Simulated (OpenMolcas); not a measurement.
# Br2 (bromine) at revTPSS/ANO-R1 (DKH2)

What is the energy change on altering one bond length of Br2 (bromine) at revTPSS/ANO-R1 (DKH2)? 

Program for the calculation: OpenMolcas 26.06.

**What is known from experiment.**

Measured properties of the free Br₂ molecule

All values concern gaseous Br₂, and all except those from [15] are compiled in reference works. The equilibrium bond length of the ground state, from molecular spectroscopy, is 228.10 pm [2]. The rotational constants are Bₑ = 0.082107 cm⁻¹ and B₀ = 0.081948 cm⁻¹ [6]. For ⁷⁹Br₂ the harmonic wavenumber ωₑ is 325.321 cm⁻¹ from molecular spectroscopy [2] and 325.26 ± 0.1 cm⁻¹ from resonance Raman scattering of the gas [7]. Another compiled harmonic value is 323.2 cm⁻¹ [8]. The isotopologue matters at this level, since ωₑ of ⁷⁹Br⁸¹Br lies about 2 cm⁻¹ below that of ⁷⁹Br₂.

The spectroscopic dissociation energy D₀ is 1.9707 eV [2]. Spin-orbit coupling stabilises the separated atoms more than the molecule and lowers this energy by roughly 0.3 eV, which is decisive for a calculation that omits it; zero-point motion takes off a further 0.02 eV. At 298 K the bond dissociation energy is given as 46.1 kcal/mol [1] and 193 kJ/mol [3], which agree after conversion.

The formation enthalpy of the gas is 30.91 kJ/mol at 298 K, relative to liquid bromine [4], and 10.922 ± 0.03 kcal/mol at 0 K [5], where the stable element is solid. Both therefore include the cohesion of a condensed phase.

The first ionisation potential is 10.52 eV [12], and the average dipole polarizability is 7.02 × 10⁻²⁴ cm³ [11].

Two Rydberg states were reached from the ground state by (2+1) REMPI in a supersonic jet in helium, at a rotational temperature of about 25 K. The v = 1 level of [²Π₁/₂]c 5d; 0g⁺ was excited at a two-photon energy of about 81405 cm⁻¹ [15]. For the v = 2 level of [²Π₃/₂]c 6d; 0g⁺ the one-photon energy was 40666.5 cm⁻¹ [15], and the transition takes two such photons. These are energies of single vibronic levels, not vertical excitation energies.

Two other bond lengths are 2.284 Å [10] and an average length of 2.286 Å [9]; the equilibrium length above is the one to compare with a calculated energy minimum.

The electron affinity is less certain. It is given as 2.6 eV [14] and 2.53 eV [13], the latter an older value that later measurements place slightly lower.

An absorption maximum of 483 nm is given for ⁷⁹Br₂ [7]. It belongs to the ³Π(0u⁺) component and is not the maximum of the visible band as a whole, which lies near 415 nm.

Sources

[1] a printed reference work, on bond dissociation energies of gaseous molecules
[2] a printed reference work, on vibration-rotation spectra and constants of diatomic molecules
[3] a printed reference work, on chemical bond energies of small molecules
[4] a printed reference work, on standard thermodynamic data and third law
[5] a printed reference work, on enthalpies of formation of small gas molecules
[6] a printed reference work, on rotational constants and moments of inertia of molecules
[7] a printed reference work, on resonance Raman spectroscopy of diatomic species
[8] a printed reference work, on vibrational spectra and constants of diatomic molecules
[9] a printed reference work, on bond lengths and bond energies of small molecules
[10] a printed reference work, on preparation and properties of halogen fluorides
[11] a printed reference work, on average electric dipole polarizabilities of molecules
[12] a printed reference work, on ionic radii, ionisation potentials and electron affinities
[13] a printed reference work, on electron affinities and ionization energies of molecules
[14] a printed reference work, on molecular dipole moments, polarizabilities and electron affinities
[15] "Predissociation Dynamics of Br2 in the [2Π1/2]c5d; 0g+ and [2Π3/2]c6d; 0g+ Rydberg States by Velocity Map Imaging Study" (2022, doi:10.1021/acsomega.2c02921)

The runs below aren't set against these values.

### Step 1. The structure to begin with

Br2: 2 atoms, total charge 0, spin state singlet. As SMILES, `BrBr`. The shape is that of a PBE0-D4/def2-TZVP optimisation.

Bond lengths: Br1–Br2 2.281 Å.

### Step 2. The energy at revTPSS/ANO-R1 (DKH2)

File job.inp:

```
>>> EXPORT MOLCAS_PRINT=2

&GATEWAY
 Coord
 2
 bohr
 Br     1.83866572    -0.61489798     0.94206627
 Br    -1.83866572     0.61489798    -0.94206627
 Basis
 ANO-R1
 Group
 NoSym

&SEWARD
 Relativistic
 R02O02
 Expert

&SCF
 KSDFT
 2
 1.0 MGGA_X_REVTPSS
 1.0 MGGA_C_REVTPSS
 PrOrbitals
 0
```

On the command line:

```sh
$ export MOLCAS_MEM=1860
$ pymolcas job.inp > job.log
```

The program printed:

```text
--- Start Module: gateway ---
[...]
--- Stop Module: gateway /rc=_RC_ALL_IS_WELL_ ---
--- Start Module: seward ---
[...]
 ###    WARNING:  EXPERT option is ON!                                       ###
 ###############################################################################
               SEWARD will generate:
[...]
      Basis functions           78
--- Stop Module: seward /rc=_RC_ALL_IS_WELL_ ---
[...]
--- Start Module: scf ---
[...]
       Convergence after  11 Iterations
[...]
::    Total KS-DFT energy                           -5210.6884943827
[...]
      Total spin, S                                     0.0000000000
[...]
      Total electronic charge=   70.000000
      Total            charge=   -0.000000
[...]
      Dipole Moment (debye):
      Origin of the operator (angstrom)=   -0.0000   -0.0000    0.0000
                   X=  1.9100E-09               Y= -6.2064E-10               Z=  9.6143E-10           Total=  2.2266E-09
      Quadrupole Moment (debye*angstrom):
[...]
--- Stop Module: scf /rc=_RC_ALL_IS_WELL_ ---
[...]
```

It took 15 s on 1 thread of Arm Neoverse V2, shared host; peak memory 0.49 GiB.

### Step 3. The distorted shape at the same level

File job.input:

```
* Br2 Kohn-Sham DFT
>>> EXPORT MOLCAS_PRINT=2

&gateway
 coord
 2
 bohr
 Br     2.20633651    -0.73785679     1.13044740
 Br    -1.83866572     0.61489798    -0.94206627
 basis=ANO-R1
 group=NoSym

&seward
 relativistic=R02O02
 expert

&scf
 ksdft=2
 1.0 MGGA_X_REVTPSS
 1.0 MGGA_C_REVTPSS
 prorbitals=0
```

On the command line:

```sh
$ export MOLCAS_MEM=1860
$ pymolcas job.input > job.log
```

The program printed:

```text
--- Start Module: gateway ---
[...]
--- Stop Module: gateway /rc=_RC_ALL_IS_WELL_ ---
--- Start Module: seward ---
[...]
 ###    WARNING:  EXPERT option is ON!                                       ###
 ###############################################################################
               SEWARD will generate:
[...]
      Basis functions           78
--- Stop Module: seward /rc=_RC_ALL_IS_WELL_ ---
[...]
--- Start Module: scf ---
[...]
       Convergence after  11 Iterations
[...]
::    Total KS-DFT energy                           -5210.6815014353
[...]
      Total spin, S                                     0.0000000000
[...]
      Total electronic charge=   70.000000
      Total            charge=   -0.000000
[...]
      Dipole Moment (debye):
      Origin of the operator (angstrom)=    0.0973   -0.0325    0.0498
                   X= -5.8161E-08               Y=  1.9421E-08               Z= -2.9755E-08           Total=  6.8156E-08
      Quadrupole Moment (debye*angstrom):
[...]
--- Stop Module: scf /rc=_RC_ALL_IS_WELL_ ---
[...]
```

Wall time 14 s (1 thread of Arm Neoverse V2, shared host); peak memory 0.49 GiB.

### Step 4. Outcome

At revTPSS/ANO-R1 (DKH2):

| quantity | value |
| --- | --- |
| first shape: total energy | -5210.68849 Eh |
| first shape: dipole moment | 0.00 D |
| first shape: HOMO energy | -6.71 eV |
| first shape: LUMO energy | -4.21 eV |
| first shape: HOMO–LUMO gap | 2.50 eV |
| distorted shape: total energy | -5210.68150 Eh |
| distorted shape: dipole moment | 0.00 D |
| distorted shape: HOMO energy | -7.04 eV |
| distorted shape: LUMO energy | -5.46 eV |
| distorted shape: HOMO–LUMO gap | 1.58 eV |
| energy change with the Br1–Br2 bond stretched from 2.281 to 2.509 Å | 0.190 eV |

With the Br1–Br2 bond stretched from 2.281 to 2.509 Å the energy rises by 0.19 eV (18.4 kJ/mol). The first shape isn't relaxed at this level, so the change isn't measured from a minimum.
